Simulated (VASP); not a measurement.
# AgCl (Chlorargyrite) (Fm-3m) in VASP: notebook

One crystal, AgCl (Chlorargyrite), is run at these levels: PBE; tasks: single point.

All numbers are computed with VASP 6.6.1; they aren't measurements. Logs are shortened: lines on timing, memory, paths and dates and some standing lists are left out, and cuts for length are marked.

**Experimental background.**

A printed reference work, data compilation reports, for a bulk crystal of AgCl: band gap 3.249 eV (indirect).

The runs below are set against these values where they give the same quantity.

## (1) The crystal as given

It takes space group Fm-3m (No. 225, cubic). The conventional cell has a = 5.583 Å, b = 5.583 Å, c = 5.583 Å, α = 90.00°, β = 90.00°, γ = 90.00°. Ag (site symmetry m-3m) has 6 Cl at 2.79 Å as nearest neighbours. Cl (site symmetry m-3m) is surrounded by 6 Ag at 2.79 Å.

## (2) Single point, PBE

Contents of INCAR:

```
  PREC = Accurate
  ENCUT = 520
  EDIFF = 1E-6
  ISMEAR = 0
  SIGMA = 0.01
  LREAL = F
  LASPH = T
  NELM = 80
  ALGO = Normal
  ISIF = 2
  LWAVE = F
  LCHARG = F
  GGA = PE
  NBANDS = 16
```

Contents of KPOINTS:

```
regular mesh
0
Gamma
  8 8 8
```

Contents of POSCAR:

```
AgCl
1.0
    0.0000000000      2.7917185040      2.7917185040
    2.7917185040      0.0000000000      2.7917185040
    2.7917185040      2.7917185040      0.0000000000
Ag Cl
1 1
Direct
    0.0000000000      0.0000000000      0.0000000000
    0.5000000000      0.5000000000      0.5000000000
```

Potentials or basis: VASP PAW PBE potentials, release 64 (Ag, Cl).

Launch:

```bash
> cat potpaw_PBE.64/Ag/POTCAR potpaw_PBE.64/Cl/POTCAR > POTCAR
> mpirun -np 1 vasp_std > vasp.out
```

OUTCAR:

```text
PREC = Accurate
   ENCUT = 520
   EDIFF = 1E-6
   ISMEAR = 0
   LREAL = F
   LASPH = T
   NELM = 80
   ISIF = 2
   GGA = PE

 ion  position               nearest neighbor table
   1  0.000  0.000  0.000-   2 2.79   2 2.79   2 2.79   2 2.79   2 2.79   2 2.79
   2  0.500  0.500  0.500-   1 2.79   1 2.79   1 2.79   1 2.79   1 2.79   1 2.79

  LATTYP: Found a face centered cubic cell.
 ALAT       =     5.5834370080

  Lattice vectors:

 A1 = (   0.0000000000,   2.7917185040,   2.7917185040)
 A2 = (   2.7917185040,   0.0000000000,   2.7917185040)
 A3 = (   2.7917185040,   2.7917185040,   0.0000000000)

Analysis of symmetry for initial positions (statically):
=====================================================================
 Subroutine PRICEL returns:
 Original cell was already a primitive cell.

 Routine SETGRP: Setting up the symmetry group for a
 face centered cubic supercell.

 Subroutine GETGRP returns: Found 48 space group operations
 (whereof 48 operations were pure point group operations)
 out of a pool of 48 trial point group operations.

The static configuration has the point symmetry O_h .

Analysis of symmetry for dynamics (positions and initial velocities):
=====================================================================
 Subroutine PRICEL returns:
 Original cell was already a primitive cell.

 Routine SETGRP: Setting up the symmetry group for a
 face centered cubic supercell.

 Subroutine GETGRP returns: Found 48 space group operations
 (whereof 48 operations were pure point group operations)
 out of a pool of 48 trial point group operations.

The dynamic configuration has the point symmetry O_h .

 Subroutine INISYM returns: Found 48 space group operations
 (whereof 48 operations are pure point group operations),
 and found     1 'primitive' translations

----------------------------------------------------------------------------------------

                                     Primitive cell

  volume of cell :      43.5156

  direct lattice vectors                    reciprocal lattice vectors
     0.000000000  2.791718504  2.791718504    -0.179101152  0.179101152  0.179101152
     2.791718504  0.000000000  2.791718504     0.179101152 -0.179101152  0.179101152
     2.791718504  2.791718504  0.000000000     0.179101152  0.179101152 -0.179101152

  length of vectors
     3.948086171  3.948086171  3.948086171     0.310212295  0.310212295  0.310212295

  position of ions in fractional coordinates (direct lattice)
     0.000000000  0.000000000  0.000000000
     0.500000000  0.500000000  0.500000000

  ion indices of the primitive-cell ions
   primitive index   ion index
                 1           1
                 2           2

----------------------------------------------------------------------------------------

 KPOINTS: regular mesh

Automatic generation of k-mesh.
 Grid dimensions read from file:
 generate k-points for:    8    8    8

 Generating k-lattice:

  Cartesian coordinates                     Fractional coordinates (reciprocal lattice)
    -0.022387644  0.022387644  0.022387644     0.125000000  0.000000000  0.000000000
     0.022387644 -0.022387644  0.022387644     0.000000000  0.125000000  0.000000000
     0.022387644  0.022387644 -0.022387644     0.000000000  0.000000000  0.125000000

  Length of vectors
     0.038776537  0.038776537  0.038776537

  Shift w.r.t. Gamma in fractional coordinates (k-lattice)
     0.000000000  0.000000000  0.000000000

 Subroutine IBZKPT returns following result:
 ===========================================

 Found     29 irreducible k-points:

 Following reciprocal coordinates:
            Coordinates               Weight
  0.000000  0.000000  0.000000      1.000000
  0.125000  0.000000  0.000000      8.000000
  0.250000  0.000000  0.000000      8.000000
  0.375000  0.000000  0.000000      8.000000
  0.500000  0.000000  0.000000      4.000000
  0.125000  0.125000  0.000000      6.000000
[... 16 lines left out ...]
  0.500000  0.250000  0.125000     48.000000
 -0.375000  0.250000  0.125000     24.000000
 [... further k-points ...]
   k-points           NKPTS =     29   k-points in BZ     NKDIM =     29   number of bands    NBANDS=     16
   number of dos      NEDOS =    301   number of ions     NIONS =      2
   total plane-waves  NPLWV =  27000
   dimension x,y,z NGX =    30 NGY =   30 NGZ =   30
   dimension x,y,z NGXF=    60 NGYF=   60 NGZF=   60
   ions per type =               1   1
   NGX,Y,Z   is equivalent  to a cutoff of  12.63, 12.63, 12.63 a.u.
   NGXF,Y,Z  is equivalent  to a cutoff of  25.26, 25.26, 25.26 a.u.
 SYSTEM =  unknown system
   PREC   = accura    normal or accurate (medium, high low for compatibility)
   ISTART =      0    job   : 0-new  1-cont  2-samecut
   ICHARG =      2    charge: 1-file 2-atom 10-const
   ISPIN  =      1    spin polarized calculation?
   LNONCOLLINEAR =      F non collinear calculations
   LSORBIT =      F    spin-orbit coupling
   LASPH  =      T    aspherical Exc in radial PAW
   ENCUT  =  520.0 eV  38.22 Ry    6.18 a.u.   7.34  7.34  7.34*2*pi/ulx,y,z
   NELM   =     80;   NELMIN=  2; NELMDL= -5     # of ELM steps
   EDIFF  = 0.1E-05   stopping-criterion for ELM
   LREAL  =      F    real-space projection
   EDIFFG = 0.1E-04   stopping-criterion for IOM
   NSW    =      0    number of steps for IOM
   IBRION =     -1    ionic relax: 0-MD 1-quasi-New 2-CG
   NFREE  =      0    steps in history (QN), initial steepest desc. (CG)
   ISIF   =      2    stress and relaxation
   ISYM   =      2    0-nonsym 1-usesym 2-fastsym
   POTIM  = 0.5000    time-step for ionic-motion
   TEBEG  =    0.0;   TEEND  =   0.0 temperature during run
   PSTRESS=    0.0 pullay stress
   NELECT =      18.0000    total number of electrons
   NUPDOWN=      -1.0000    fix difference up-down
   EMIN   =  10.00;   EMAX   =-10.00  energy-range for DOS
   EFERMI =   0.00;   METHOD = LEGACY
   ISMEAR =     0;   SIGMA  =   0.01  broadening in eV -4-tet -1-fermi 0-gaus
   EFERMI_NEDOS =   21; number of points for ismear=-14 and -15
   IALGO  =     38    algorithm
   IMIX   =      4    mixing-type and parameters
     AMIX     =   0.40;   BMIX     =  1.00
     AMIX_MAG =   1.60;   BMIX_MAG =  1.00
  volume/ion in A,a.u.               =      21.76       146.83
  Fermi-wavevector in a.u.,A,eV,Ry     =   1.219787  2.305063 20.243845  1.487881
  Thomas-Fermi vector in A             =   2.355027
   LORBIT       =      0    0 simple, 1 ext, 2 COOP (PROOUT), +10 PAW based schemes
   GGA     = PE    functional components
   LHFCALC =     F    Hartree Fock is set to
   AEXX    =    0.0000 exact exchange contribution
   IVDW    =     0    specifies the selected vdW correction
   LEPSILON=     F    determine dielectric tensor
   LRPA    =     F    only Hartree local field effects (RPA)
 non-spin polarized calculation
 Gauss-broadening in eV      SIGMA  =   0.01
  energy-cutoff  :      520.00
  volume of cell :       43.52
 maximum number of plane-waves:      1211
 NGX is ok and might be reduce to    30
   NGX = 15   NGY = 15   NGZ = 15

 number of electron      18.0000000 magnetization

 Free energy of the ion-electron system (eV)
  ---------------------------------------------------
  ext. energy  EPLUGINS =         0.00000000
  ---------------------------------------------------
  free energy    TOTEN  =        -5.40013107 eV

  energy without entropy =       -5.40013107  energy(sigma->0) =       -5.40013107

 E-fermi :   3.6153     XC(G=0):  -9.8605

 val. band max:        3.5658769578   @ k =   0.5000   0.0000   0.0000
 cond. band min:       4.4806131190   @ k =   0.0000   0.0000   0.0000
 fundamental gap:      0.9147361611
 Fermi energy:         3.6152861094

 k-point     1 :       0.0000    0.0000    0.0000
  band No.  band energies     occupation
      1     -11.4494      2.00000
      2       1.2054      2.00000
      3       1.2054      2.00000
      4       1.2054      2.00000
      5       1.2453      2.00000
      6       1.2453      2.00000
[... 8 lines left out ...]
     15      16.7641      0.00000
     16      16.7641      0.00000

 k-point     2 :       0.1250    0.0000    0.0000
  band No.  band energies     occupation
      1     -11.3928      2.00000
      2       0.5205      2.00000
      3       0.5759      2.00000
      4       0.5759      2.00000
      5       1.2573      2.00000
      6       1.2573      2.00000
[... 8 lines left out ...]
     15      15.5705      0.00000
     16      16.2577      0.00000

 k-point     3 :       0.2500    0.0000    0.0000
  band No.  band energies     occupation
      1     -11.2506      2.00000
      2      -0.4787      2.00000
      3       0.0183      2.00000
      4       0.0183      2.00000
      5       1.3767      2.00000
      6       1.3767      2.00000
[... 8 lines left out ...]
     15      15.8383      0.00000
     16      16.1081      0.00000

 k-point     4 :       0.3750    0.0000    0.0000
  band No.  band energies     occupation
      1     -11.0998      2.00000
      2      -1.2315      2.00000
      3      -0.3372      2.00000
      4      -0.3372      2.00000
      5       1.5008      2.00000
      6       1.5008      2.00000
[... 8 lines left out ...]
     15      16.7089      0.00000
     16      16.7089      0.00000
[... 324 lines left out ...]
 k-point    22 :       0.3750    0.2500    0.1250
  band No.  band energies     occupation
      1     -11.1636      2.00000
      2      -0.8462      2.00000
      3      -0.0622      2.00000
      4       0.3031      2.00000
      5       1.2940      2.00000
      6       1.4877      2.00000
[... 8 lines left out ...]
     15      17.6900      0.00000
     16      18.8674      0.00000

 k-point    23 :       0.5000    0.2500    0.1250
  band No.  band energies     occupation
      1     -11.0558      2.00000
      2      -1.0441      2.00000
      3      -0.3458      2.00000
      4      -0.0894      2.00000
      5       1.4076      2.00000
      6       1.5614      2.00000
[... 8 lines left out ...]
     15      17.9099      0.00000
     16      18.6379      0.00000

 k-point    24 :      -0.3750    0.2500    0.1250
  band No.  band energies     occupation
      1     -11.0100      2.00000
      2      -1.1017      2.00000
      3      -0.3869      2.00000
      4      -0.3471      2.00000
      5       1.4913      2.00000
      6       1.5561      2.00000
[... 8 lines left out ...]
     15      17.0218      0.00000
     16      18.4736      0.00000

 [... further k-points ...]
[... 5 lines left out ...]
  --------------------------------------------------------------------------------------
  -------------------------------------------------------------------------------------
  Total        0.1413515      0.1413515      0.1413515      0.0000000      0.0000000      0.0000000
  in kB        5.2043467      5.2043467      5.2043467      0.0000000      0.0000000      0.0000000
  external PRESSURE =       5.2043467 kB  Pullay stress =       0.0000000 kB

 VOLUME and BASIS-vectors are now :
 -----------------------------------------------------------------------------
  energy-cutoff  :      520.00
  volume of cell :       43.52
      direct lattice vectors                 reciprocal lattice vectors
     0.000000000  2.791718504  2.791718504    -0.179101152  0.179101152  0.179101152
     2.791718504  0.000000000  2.791718504     0.179101152 -0.179101152  0.179101152
     2.791718504  2.791718504  0.000000000     0.179101152  0.179101152 -0.179101152

 POSITION                                       TOTAL-FORCE (eV/Angst)
 -----------------------------------------------------------------------------------
      0.00000      0.00000      0.00000        -0.000000     -0.000000      0.000000
      2.79172      2.79172      2.79172         0.000000      0.000000      0.000000
 -----------------------------------------------------------------------------------
    total drift:                               -0.000000      0.000000      0.000000

  FREE ENERGIE OF THE ION-ELECTRON SYSTEM (eV)
  ---------------------------------------------------
  free  energy   TOTEN  =        -5.4001310695 eV

  energy  without entropy=       -5.4001310695  energy(sigma->0) =       -5.40013107
```

Wall time 19 s (1 thread of Intel Xeon Platinum 8375C at 2.90GHz (Ice Lake), shared host); peak memory 0.17 GiB.

What came out:

```
Free energy            : -5.4001 eV
Pressure               : 0.5 GPa
Band gap on the k mesh : 0.91 eV, indirect (least direct gap 3.12 eV)
```

Levels at points of the mesh, in eV from the valence-band top:
```tsv
k point	band 6	band 7	band 8	band 9	band 10	band 11	band 12	band 13
(0.00, 0.00, 0.00)	-2.32	-2.24	-2.24	-2.24	0.91	10.86	10.86	10.86
(0.50, 0.00, 0.00)	-2.01	-1.71	0.00	0.00	4.30	6.43	7.71	7.71
(0.50, 0.50, 0.00)	-2.14	-1.90	-1.90	-1.83	2.42	8.05	8.57	11.41
```

[end of part 1 of 2]
